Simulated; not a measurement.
# Se on an As site in GaAs, part 2 of 4

Aim: make a Se on an As site in a supercell of 16 atoms of GaAs, relax it, in the charges +1, 0, and find its formation energy, moment and surroundings.

DFT LDA, scalar-relativistic, plane waves, PAW.

**6. Screening of the host, by linear response**

The input, input.yaml:

```yaml
crystal:
  lattice:
    - [0.0, 2.8016907859, 2.8016907859]
    - [2.8016907859, 0.0, 2.8016907859]
    - [2.8016907859, 2.8016907859, 0.0]
  atoms:
    - { symbol: Ga, position: [0.0, 0.0, 0.0] }
    - { symbol: As, position: [0.75, 0.75, 0.75] }
basis:
  ecutwfc: 420
kpoints:
  mp_grid: { grid: [8, 8, 8] }
hamiltonian:
  xc: lda
scf:
  occupations: { method: fixed }
output: {}
phonons:
  method: dfpt
  dielectric: true
  rigid_motions: translations
```

The run is started by

```
$ dft run input.yaml --threads 4 --pin off --max-ram 8192MiB --backend cpu --events-out ev --progress --plain --runs-dir out
```

What it wrote:

```text
Warning: RAYON_NUM_THREADS=4 ignored (pool sized by the plan → 4); use --threads N
Engine: dft, x86_64-unknown-linux-gnu
Pseudopotentials: kind: paw
Pseudopotential: Ga, paw, valence charge 13, recommended cutoff 420 eV (normal), Ga.paw
Pseudopotential: As, paw, valence charge 15, recommended cutoff 420 eV (normal), As.paw
Functional definition: SPW92
  exchange = slater_x
  correlation = pw_c
Crystal: 2 atoms, lattice volume = 43.984 Å³
Basis set: ecut = 420 eV, 869 PW (Γ), exchange–correlation on 54×54×54 points (8 copies of the dense FFT grid, shifted against one another)
Bands: 18, of which v1, the nominal top of the filled ones, is band 14 counted from 1 (13 counted from 0)
Symmetry: 24 space group operations
k-points: 95 of 512 (irreducible under 4 space group operations, time reversal used)
Non-local potential: Ga, projectors of the file, l = 0: 2, l = 1: 2, l = 2: 3, l = 3: 1
Non-local potential: As, projectors of the file, l = 0: 2, l = 1: 2, l = 2: 3, l = 3: 1
PAW form: soft (Blöchl's): semilocal exchange-correlation on the pseudo side does not see the compensation charge
PAW frozen core: Ga, regenerated for the run's functional, and the local potential with it (the file was generated under x = pbe(κ = 0.804, μ = 0.2195149727645171), c = pbe(β = 0.06672455060314922))
PAW frozen core: As, regenerated for the run's functional, and the local potential with it (the file was generated under x = pbe(κ = 0.804, μ = 0.2195149727645171), c = pbe(β = 0.06672455060314922))
PAW one-centre angular grid: Ga, 590 points (default); XC on 64 Gauss nodes
PAW one-centre angular grid: As, 590 points (default); XC on 64 Gauss nodes
Initial density: superposition of atomic densities (neutral atoms: chi_scale 0, normalization atom), corrected by the library's trained network
Initial wavefunctions: pseudopotential atomic-orbital guess
Functional: x = slater, c = lda
SCF iter   1: F=—  HF=-8481.295364 eV  |F-HF|=—  |Δ(HF+E_count)|=         —  Δρ=5.04e-3  dr2=7.10e-3  ethr=1.77e-3  ⟨swp⟩=4.8  Hψ=7277  notcnv=0  defer=162
preconditioner: auto → none  [insulator: Δε(μ)=0.459 eV  Ē_g=15.599 eV  n_scr=14 (ndim 8)  ℏωp=23.8 eV  f_vac=0.078  ε∞_Penn≈3.3]
SCF iter   2: F=—  HF=-8481.292455 eV  |F-HF|=—  |Δ(HF+E_count)|=   2.91e-3  Δρ=2.51e-3  dr2=1.04e-3  ethr=2.54e-5  ⟨swp⟩=2.9  Hψ=3916  notcnv=0  defer=180
SCF iter   3: F=—  HF=-8481.292384 eV  |F-HF|=—  |Δ(HF+E_count)|=   7.09e-5  Δρ=6.91e-4  dr2=1.85e-4  ethr=3.71e-6  ⟨swp⟩=2.0  Hψ=2765  notcnv=0  defer=180
SCF iter   4: F=—  HF=-8481.292306 eV  |F-HF|=—  |Δ(HF+E_count)|=   7.82e-5  Δρ=2.57e-4  dr2=1.24e-5  ethr=6.60e-7  ⟨swp⟩=2.0  Hψ=2765  notcnv=0  defer=180
SCF iter   5: F=—  HF=-8481.292304 eV  |F-HF|=—  |Δ(HF+E_count)|=   1.78e-6  Δρ=1.56e-5  dr2=8.78e-8  ethr=4.42e-8  ⟨swp⟩=2.0  Hψ=2203  notcnv=0  defer=1
SCF iter   6: F=—  HF=-8481.292303 eV  |F-HF|=—  |Δ(HF+E_count)|=   1.05e-6  Δρ=4.12e-6  dr2=3.91e-9  ethr=3.13e-10  ⟨swp⟩=2.0  Hψ=2579  notcnv=0
SCF iter   7: F=—  HF=-8481.292303 eV  |F-HF|=—  |Δ(HF+E_count)|=  8.60e-10  Δρ=4.69e-7  dr2=4.73e-11  ethr=1.00e-12  ⟨swp⟩=5.9  Hψ=10265  notcnv=0
SCF iter   8: F=-8481.292303 eV  HF=-8481.292303 eV  |F-HF|=1.82e-12  |Δ(HF+E_count)|=  5.28e-11  Δρ=4.49e-8  dr2=4.94e-13  ethr=1.00e-12  ⟨swp⟩=5.4  Hψ=7441  notcnv=0
SCF 1 converged in 8 iterations: F = -8481.292303 eV  dr2 = 4.94e-13
DFPT response loops at Γ: preconditioner auto → none (the input reference at scf.mixing.eps_inf says where Resta's filter doesn't serve); β = 0.50; Broyden in place of MSR1
── the response to a field inside a basis, on 10×10×10 k-points: an SCF that follows is theirs, and a resumed run solves both again ──
Bands: 15, of which v1, the nominal top of the filled ones, is band 14 counted from 1 (13 counted from 0)
k-points: 110
Initial density: handed on by an earlier stage of this run
Initial wavefunctions: pseudopotential atomic-orbital guess (no wavefunctions were taken with the density)
Eigensolver: Dense (110 Hₖ)
SCF iter   1: F=—  HF=-8481.295921 eV  |F-HF|=—  |Δ(HF+E_count)|=         —  Δρ=2.03e-4  dr2=2.16e-5  ethr=1.00e-1
preconditioner: auto → none  [insulator: Δε(μ)=0.518 eV  Ē_g=13.112 eV  n_scr=14 (ndim 8)  ℏωp=23.8 eV  f_vac=0.068  ε∞_Penn≈4.3]
SCF iter   2: F=—  HF=-8481.295912 eV  |F-HF|=—  |Δ(HF+E_count)|=   8.43e-6  Δρ=9.13e-5  dr2=2.25e-6  ethr=7.71e-8
SCF iter   3: F=—  HF=-8481.295912 eV  |F-HF|=—  |Δ(HF+E_count)|=   5.16e-7  Δρ=3.51e-5  dr2=3.91e-7  ethr=8.05e-9
SCF iter   4: F=-8481.295912 eV  HF=-8481.295912 eV  |F-HF|=3.94e-8  |Δ(HF+E_count)|=   7.46e-8  Δρ=7.08e-6  dr2=1.53e-8  ethr=1.40e-9
SCF 1 converged in 4 iterations: F = -8481.295912 eV  dr2 = 1.53e-8
DFPT response loops at Γ: mixed as the last ones told, above
WARN: field response: ε∞ stands inside a basis, on 10×10×10 points; the force constants stand on the 8×8×8 k-mesh, whose period is 8.76 times the interband length at k = (0.0000, 0.0000, 0.0000), direct gap 0.485 eV, under 14: take them and everything formed from them as unconverged, and compare with a denser kpoints.mp_grid
SCF converged after 8 iterations
Free energy (F): -8481.292303 eV
Harris-Foulkes:  -8481.292303 eV  (|F-HF|=1.82e-12)
Internal energy: -8481.292303 eV  (E = F + TS)
E sigma→0 (E₀):  -8481.292303 eV
Fermi energy:    8.240420 eV
--- Per-component energies (eV) ---
  E_band       = -314.981717
  E_kinetic    = 220.951556
  E_local      = -3887.832291  (includes V_loc(G=0)·N_el)
  E_nonlocal   = -238.556982
  E_hartree    = 1958.306124
  E_xc         = -148.314450
  E_vxc        = -138.899836  (∫ρ·V_xc dr)
  E_paw        = -3666.687472  (= ΣΔE_a)
  E_vpaw       = -187.256344  (= ΣTr[D̂ρ^β])
  E_aug_tail   = -0.000107  (compensation charges beyond the density's cutoff)
  E_ewald      = -2722.962392
  E_core_change = 3.803710  (= ΣΔE_core)
  E_smearing   = -0.000000  (= −TS)
  E_closure    = -0.000000  (closes the sum)
  Σ components = -8481.292303   (vs F -8481.292303, Δ=0.00e0)
--- Band table (eV; the first three rows and the last of 95) ---
  k-point 0: bands = ["-27.0836", "-27.0836", "-27.0836", "-27.0725", "-27.0725", "-6.7114", "-6.7114", "-6.7114", "-6.6266", "-6.6266", "-4.7378", "8.2404", "8.2404", "8.2404", "8.7255", "11.9337", "11.9337", "11.9337"]
  k-point 1: bands = ["-27.0835", "-27.0834", "-27.0834", "-27.0725", "-27.0725", "-6.7266", "-6.7075", "-6.7075", "-6.6269", "-6.6269", "-4.5483", "6.2183", "7.9927", "7.9927", "9.8076", "12.2936", "12.2936", "12.4007"]
  k-point 2: bands = ["-27.0834", "-27.0831", "-27.0831", "-27.0724", "-27.0724", "-6.7596", "-6.6991", "-6.6991", "-6.6264", "-6.6264", "-4.0191", "3.9863", "7.5334", "7.5334", "9.6293", "12.8209", "12.8209", "14.1856"]
  k-point 94: bands = ["-27.0833", "-27.0828", "-27.0815", "-27.0727", "-27.0718", "-6.8195", "-6.6773", "-6.6637", "-6.6384", "-6.6230", "-2.0631", "1.4376", "4.5570", "4.7475", "12.8925", "12.9008", "13.6266", "14.2074"]
--- Phonons (Γ-DFPT): 2 representative perturbations + reference, on 95 of 512 k-points (Σ response iterations 6) ---
  k mesh reduced under 4 symmetry operations, with k and −k counted as one. Each operation leaves every solved perturbation unchanged. A smaller set is not considered because the run solves the response to a homogeneous field
  ASR residual: 4.519e-5 → 0.000e0 eV/Å²; symmetrization residual: 5.391e-6 eV/Å²
  ASR residual per site (eV/Å²): 4.52e-5 3.39e-5
  Γ frequencies (cm⁻¹): 0.00 0.00 0.00 268.90 268.90 268.90
  ε∞ (high-frequency dielectric tensor):
       14.004359    -0.000000     0.000000
       -0.000000    14.004359     0.000000
        0.000000     0.000000    14.004359
  ε⁰ (static dielectric tensor: ions relaxed, cell fixed):
       15.825606     0.000000     0.000000
        0.000000    15.825606     0.000000
        0.000000     0.000000    15.825606
  ε⁰ − ε∞ (ionic part):
        1.821247     0.000000     0.000000
        0.000000     1.821247    -0.000000
        0.000000    -0.000000     1.821247
  softest optical mode at Γ: 268.90 cm⁻¹; the repairs (sum rule, projections) moved no ω² at Γ by more than (0.55 cm⁻¹)²
  Born effective charges Z* (e; rows j = field, columns β = displacement):
    site 0:
         2.06185    0.00000   -0.00000
         0.00000    2.06185   -0.00000
         0.00000    0.00000    2.06185
    site 1:
        -2.06185   -0.00000    0.00000
        -0.00000   -2.06185    0.00000
        -0.00000   -0.00000   -2.06185
  Z* charge neutrality: 4.057e-5 e pre-enforcement
  solved inside a basis spanned on kpoints, on 10×10×10 k-points transformed towards the longest dipole: ε∞ is read to err by 4.0e-2, Z* by 1.6e-2 e (field_mesh: kpoints solves on kpoints); Z* is corrected for what the basis lacks
  optical modes at Γ without the LO–TO term, one row a degenerate level:
      ω (cm⁻¹)  modes    IR ((D/Å)²/amu)
        268.90      3             8.1474
  optical modes at Γ + LO–TO along q̂ = [1.0000, 0.0000, 0.0000]:
      ω (cm⁻¹)  modes    IR ((D/Å)²/amu)
        268.90      2             5.4316
        285.86      1             2.7158
  optical modes at Γ + LO–TO along q̂ = [0.0000, 1.0000, 0.0000]:
      ω (cm⁻¹)  modes    IR ((D/Å)²/amu)
        268.90      2             5.4316
        285.86      1             2.7158
  optical modes at Γ + LO–TO along q̂ = [0.0000, 0.0000, 1.0000]:
      ω (cm⁻¹)  modes    IR ((D/Å)²/amu)
        268.90      2             5.4316
        285.86      1             2.7158
```

It took 34 s on 4 threads of Intel Xeon at 2.10GHz (Emerald Rapids), shared host; peak memory 0.72 GiB.

The static tensor (mean 15.83) goes into the defect inputs, where it screens the image charges.

**7. The perfect supercell**

The input, input.yaml:

```yaml
crystal:
  lattice:
    - [0.0, 5.6033815718, -5.6033815718]
    - [5.6033815718, 5.6033815718, 0.0]
    - [5.6033815718, 0.0, -5.6033815718]
  atoms:
    - { symbol: Ga, position: [0.5, 0.0, 0.5] }
    - { symbol: Ga, position: [0.5, 0.5, 0.5] }
    - { symbol: Ga, position: [0.0, 0.0, 0.5] }
    - { symbol: Ga, position: [0.0, 0.5, 0.5] }
    - { symbol: Ga, position: [0.5, 0.0, 0.0] }
    - { symbol: Ga, position: [0.5, 0.5, 0.0] }
    - { symbol: Ga, position: [0.0, 0.0, 0.0] }
    - { symbol: Ga, position: [0.0, 0.5, 0.0] }
    - { symbol: As, position: [0.125, 0.125, 0.125] }
    - { symbol: As, position: [0.125, 0.625, 0.125] }
    - { symbol: As, position: [0.625, 0.125, 0.125] }
    - { symbol: As, position: [0.625, 0.625, 0.125] }
    - { symbol: As, position: [0.125, 0.125, 0.625] }
    - { symbol: As, position: [0.125, 0.625, 0.625] }
    - { symbol: As, position: [0.625, 0.125, 0.625] }
    - { symbol: As, position: [0.625, 0.625, 0.625] }
basis:
  ecutwfc: 420
  xc_grid: 2
kpoints:
  mp_grid: { grid: [3, 3, 3], shift: [0.0, 0.0, 0.0] }
hamiltonian:
  xc: lda
scf:
  occupations: { method: gaussian, width: 0.02 }
output:
  forces: true
  stress: true
  eigenvalues: true
  write_density: true
  write_potential: true
  elf: true
  volumetric_format: npy
```

The run is started by

```
$ dft run input.yaml --threads 4 --pin off --max-ram 8192MiB --backend cpu --events-out ev --progress --plain --runs-dir out
```

What it wrote:

```text
Warning: RAYON_NUM_THREADS=4 ignored (pool sized by the plan → 4); use --threads N
[... 7 set-up lines as earlier in the session ...]
Crystal: 16 atoms, lattice volume = 351.869 Å³
Basis set: ecut = 420 eV, 6855 PW (Γ), exchange–correlation on 108×108×108 points (8 copies of the dense FFT grid, shifted against one another)
Bands: 135, of which v1, the nominal top of the filled ones, is band 112 counted from 1 (111 counted from 0)
Symmetry: 192 space group operations
Space group: F-43m (ITA 216), of the structure as read, at distance tolerance 7.1e-5 Å
k-points: 4 of 27 (time reversal used)
[... 10 set-up lines as earlier in the session ...]
SCF iter   1: F=—  HF=-67850.184909 eV  |F-HF|=—  |Δ(HF+E_count)|=         —  Δρ=4.69e-3  dr2=4.43e-2  ethr=1.77e-3  ⟨swp⟩=6.0  Hψ=1796  notcnv=0  defer=1
preconditioner: auto → Resta (q_TF=auto, 2.530 Å⁻¹)  ε∞=3.6  [insulator: Δε(μ)=0.459 eV  Ē_g=14.605 eV  σ=0.020 eV  W_gap=1.00  n_scr=112 (ndim 8)  ℏωp=23.8 eV  f_vac=0.078  D(μ)=0.00/eV (n_scr^D=0)  ε∞_Penn≈3.6]
SCF iter   2: F=—  HF=-67850.162745 eV  |F-HF|=—  |Δ(HF+E_count)|=   2.22e-2  Δρ=2.62e-3  dr2=1.20e-2  ethr=1.98e-5  ⟨swp⟩=3.0  Hψ=1096  notcnv=0  defer=68
SCF iter   3: F=—  HF=-67850.161360 eV  |F-HF|=—  |Δ(HF+E_count)|=   1.39e-3  Δρ=5.12e-4  dr2=8.10e-4  ethr=5.34e-6  ⟨swp⟩=3.0  Hψ=773  notcnv=0  defer=68
SCF iter   4: F=—  HF=-67850.161338 eV  |F-HF|=—  |Δ(HF+E_count)|=   2.19e-5  Δρ=1.80e-4  dr2=1.25e-4  ethr=3.62e-7  ⟨swp⟩=2.0  Hψ=918  notcnv=0  defer=68
SCF iter   5: F=—  HF=-67850.161198 eV  |F-HF|=—  |Δ(HF+E_count)|=   1.40e-4  Δρ=9.12e-5  dr2=2.92e-5  ethr=5.57e-8  ⟨swp⟩=2.0  Hψ=760  notcnv=0  defer=68
SCF iter   6: F=—  HF=-67850.161187 eV  |F-HF|=—  |Δ(HF+E_count)|=   1.14e-5  Δρ=1.75e-5  dr2=1.23e-6  ethr=1.30e-8  ⟨swp⟩=2.0  Hψ=760  notcnv=0  defer=68
SCF iter   7: F=-67850.161186 eV  HF=-67850.161186 eV  |F-HF|=3.49e-8  |Δ(HF+E_count)|=   2.29e-7  Δρ=4.53e-6  dr2=6.73e-8  ethr=4.46e-11  ⟨swp⟩=11.2  Hψ=4165  notcnv=0
SCF 1 converged in 7 iterations: F = -67850.161186 eV  dr2 = 6.73e-8
SCF converged after 7 iterations
Free energy (F): -67850.161186 eV
Harris-Foulkes:  -67850.161186 eV  (|F-HF|=3.49e-8)
Internal energy: -67850.161186 eV  (E = F + TS)
E sigma→0 (E₀):  -67850.161186 eV
Fermi energy:    8.489765 eV
--- Per-component energies (eV) ---
  E_band       = -2518.219614
  E_kinetic    = 1768.076268
  E_local      = -31105.068680  (includes V_loc(G=0)·N_el)
  E_nonlocal   = -1907.712773
  E_hartree    = 15668.763697
  E_xc         = -1186.271592
  E_vxc        = -1110.954086  (∫ρ·V_xc dr)
  E_paw        = -29334.677798  (= ΣΔE_a)
  E_vpaw       = -1500.096480  (= ΣTr[D̂ρ^β])
  E_aug_tail   = -0.000853  (compensation charges beyond the density's cutoff)
  E_ewald      = -21783.699134
  E_core_change = 30.429680  (= ΣΔE_core)
  E_smearing   = -0.000000  (= −TS)
  E_closure    = -0.000000  (closes the sum)
  Σ components = -67850.161186   (vs F -67850.161186, Δ=0.00e0)
--- Forces (eV/Å), atoms counted from 1 ---
  atom   1  Ga     0.00000000     0.00000000    -0.00000000
  atom   2  Ga     0.00000000     0.00000000    -0.00000000
  atom   3  Ga     0.00000000     0.00000000    -0.00000000
  atom   4  Ga     0.00000000     0.00000000    -0.00000000
  atom   5  Ga     0.00000000     0.00000000    -0.00000000
  atom   6  Ga     0.00000000    -0.00000000    -0.00000000
  atom   7  Ga     0.00000000     0.00000000    -0.00000000
  atom   8  Ga     0.00000000     0.00000000     0.00000000
  atom   9  As    -0.00000000    -0.00000000     0.00000000
  atom  10  As    -0.00000000    -0.00000000     0.00000000
  atom  11  As    -0.00000000     0.00000000    -0.00000000
  atom  12  As    -0.00000000     0.00000000    -0.00000000
  atom  13  As    -0.00000000    -0.00000000    -0.00000000
  atom  14  As    -0.00000000    -0.00000000     0.00000000
  atom  15  As    -0.00000000    -0.00000000    -0.00000000
  atom  16  As    -0.00000000     0.00000000     0.00000000
  max |Σ_I F_I| component: 1.26e-15 eV/Å
--- Stress (GPa, compression-positive) ---
       -0.046705       0.000000      -0.000000
       -0.000000      -0.046705      -0.000000
       -0.000000       0.000000      -0.046705
  P = ⅓ Tr σ = -0.0467 GPa (-0.467 kbar)
--- Band table (eV) ---
  k-point 0: bands = ["-27.0682", "-27.0682", "-27.0682", "-27.0672", "-27.0672", "-27.0672", "-27.0669", "-27.0669", "-27.0669", "-27.0669", "-27.0663", "-27.0663", "-27.0663", "-27.0663", "-27.0663", "-27.0663", "-27.0663", "-27.0663", "-27.0652", "-27.0652", "-27.0652", "-27.0652", "-27.0652", "-27.0652", "-27.0567", "-27.0567", "-27.0567", "-27.0562", "-27.0562", "-27.0559", "-27.0559", "-27.0559", "-27.0559", "-27.0559", "-27.0559", "-27.0559", "-27.0559", "-27.0551", "-27.0551", "-27.0551", "-6.8354", "-6.8354", "-6.8354", "-6.8021", "-6.8021", "-6.8021", "-6.8021", "-6.7141", "-6.7141", "-6.7141", "-6.6931", "-6.6931", "-6.6931", "-6.6931", "-6.6931", "-6.6931", "-6.6931", "-6.6931", "-6.6604", "-6.6604", "-6.6604", "-6.6604", "-6.6604", "-6.6604", "-6.6585", "-6.6585", "-6.6585", "-6.6297", "-6.6297", "-6.6256", "-6.6256", "-6.6256", "-6.6256", "-6.6256", "-6.6256", "-6.6256", "-6.6256", "-6.6165", "-6.6165", "-6.6165", "-4.7308", "-2.8880", "-2.8880", "-2.8880", "-2.8880", "-2.1177", "-2.1177", "-2.1177", "1.2439", "1.2439", "1.2439", "1.4058", "1.4058", "1.4058", "1.4058", "5.4662", "5.4662", "5.4662", "5.4662", "5.4662", "5.4662", "7.0620", "7.0620", "7.0620", "7.0620", "7.0620", "7.0620", "7.0620", "7.0620", "8.2485", "8.2485", "8.2485", "8.7302", "9.1651", "9.1651", "9.1651", "9.1651", "9.5416", "9.5416", "9.5416", "9.7858", "9.7858", "9.7858", "11.9352", "11.9352", "11.9352", "12.8473", "12.8473", "12.8473", "12.8473", "12.8473", "12.8473", "12.8473", "12.8473", "15.6737"]
[... 3 lines left out ...]
```

It took 12 s on 4 threads of Intel Xeon at 2.10GHz (Emerald Rapids), shared host; peak memory 1.1 GiB.

Density in a lattice plane of the grid's cell (edges 7.92 and 7.92 Å, at 0.000 of the third edge), which holds Ga.

Values in e/Å³, 12 rows by 12 columns:
```
 1.63  1.44  0.20  0.06  0.06  0.21  1.63  1.44  0.20  0.06  0.06  0.21
 0.23  0.40  0.22  0.06  0.03  0.06  0.23  0.40  0.22  0.06  0.03  0.06
 0.15  0.44  0.44  0.17  0.06  0.06  0.15  0.44  0.44  0.17  0.06  0.06
 0.23  0.44  0.83  0.44  0.22  0.20  0.23  0.44  0.83  0.44  0.22  0.20
 1.63  0.41  0.44  0.44  0.40  1.44  1.63  0.41  0.44  0.44  0.40  1.44
52.25  1.63  0.23  0.15  0.23  1.63 52.25  1.63  0.23  0.15  0.23  1.63
 1.63  1.44  0.20  0.06  0.06  0.21  1.63  1.44  0.20  0.06  0.06  0.21
 0.23  0.40  0.22  0.06  0.03  0.06  0.23  0.40  0.22  0.06  0.03  0.06
 0.15  0.44  0.44  0.17  0.06  0.06  0.15  0.44  0.44  0.17  0.06  0.06
 0.23  0.44  0.83  0.44  0.22  0.20  0.23  0.44  0.83  0.44  0.22  0.20
 1.63  0.41  0.44  0.44  0.40  1.44  1.63  0.41  0.44  0.44  0.40  1.44
52.25  1.63  0.23  0.15  0.23  1.63 52.25  1.63  0.23  0.15  0.23  1.63
```
Columns run along the first of these edges and rows up along the second, over one cell in 12 and 12 even steps from the bottom left corner. Atoms in the plane (fractional): Ga at (0.50, 0.50), Ga at (1.00, 0.50), Ga at (0.50, 1.00), Ga at (0.00, 0.00).

ELF in the same plane.

Ten even steps from ' ' (0.03) to '@' (0.72):
```
    ..----------------::    ..----------------::
--::------::..    ..------::------::..    ..----
++++++++++--..      ..==++++++++++--..      ..==
##@@@@@@%%**--      ..--##@@@@@@%%**--      ..--
**%%@@@@@@%%**--..  ..--**%%@@@@@@%%**--..  ..--
##%%%%%%%%%%%%##==----==##%%%%%%%%%%%%##==----==
++%%@@%%%%%%@@@@##------++%%@@%%%%%%@@@@##------
--==%%@@%%%%@@@@##----::--==%%@@%%%%@@@@##----::
  ::==%%@@%%%%@@##--..    ::==%%@@%%%%@@##--..  
**  ::--**##**##**--::  **  ::--**##**##**--::  
    ..----------------::    ..----------------::
--::------::..    ..------::------::..    ..----
++++++++++--..      ..==++++++++++--..      ..==
##@@@@@@%%**--      ..--##@@@@@@%%**--      ..--
**%%@@@@@@%%**--..  ..--**%%@@@@@@%%**--..  ..--
##%%%%%%%%%%%%##==----==##%%%%%%%%%%%%##==----==
++%%@@%%%%%%@@@@##------++%%@@%%%%%%@@@@##------
--==%%@@%%%%@@@@##----::--==%%@@%%%%@@@@##----::
  ::==%%@@%%%%@@##--..    ::==%%@@%%%%@@##--..  
**  ::--**##**##**--::  **  ::--**##**##**--::  
```
Columns run along the first of these edges and rows up along the second, over one cell in 24 and 20 even steps from the bottom left corner. Atoms in the plane (fractional): Ga at (0.50, 0.50), Ga at (1.00, 0.50), Ga at (0.50, 1.00), Ga at (0.00, 0.00).

Both are smooth fields of the valence electrons: close to the nuclei they are not physical.

Maxima of ELF outside the ion cores: 0.77 on the As–Ga line, 1.1 Å from As.

The supercell's rows, in vectors of the relaxed cell: 0 -2 2; 0 0 2; -2 0 2.

**8. Making the defect**

The atom at (0.125, 0.125, 0.125) of the supercell is replaced. A small random displacement (spread 0.06 Å) lets the symmetry of the site break. Its neighbours are 4 Ga at 2.43 Å.

[end of part 2 of 4]
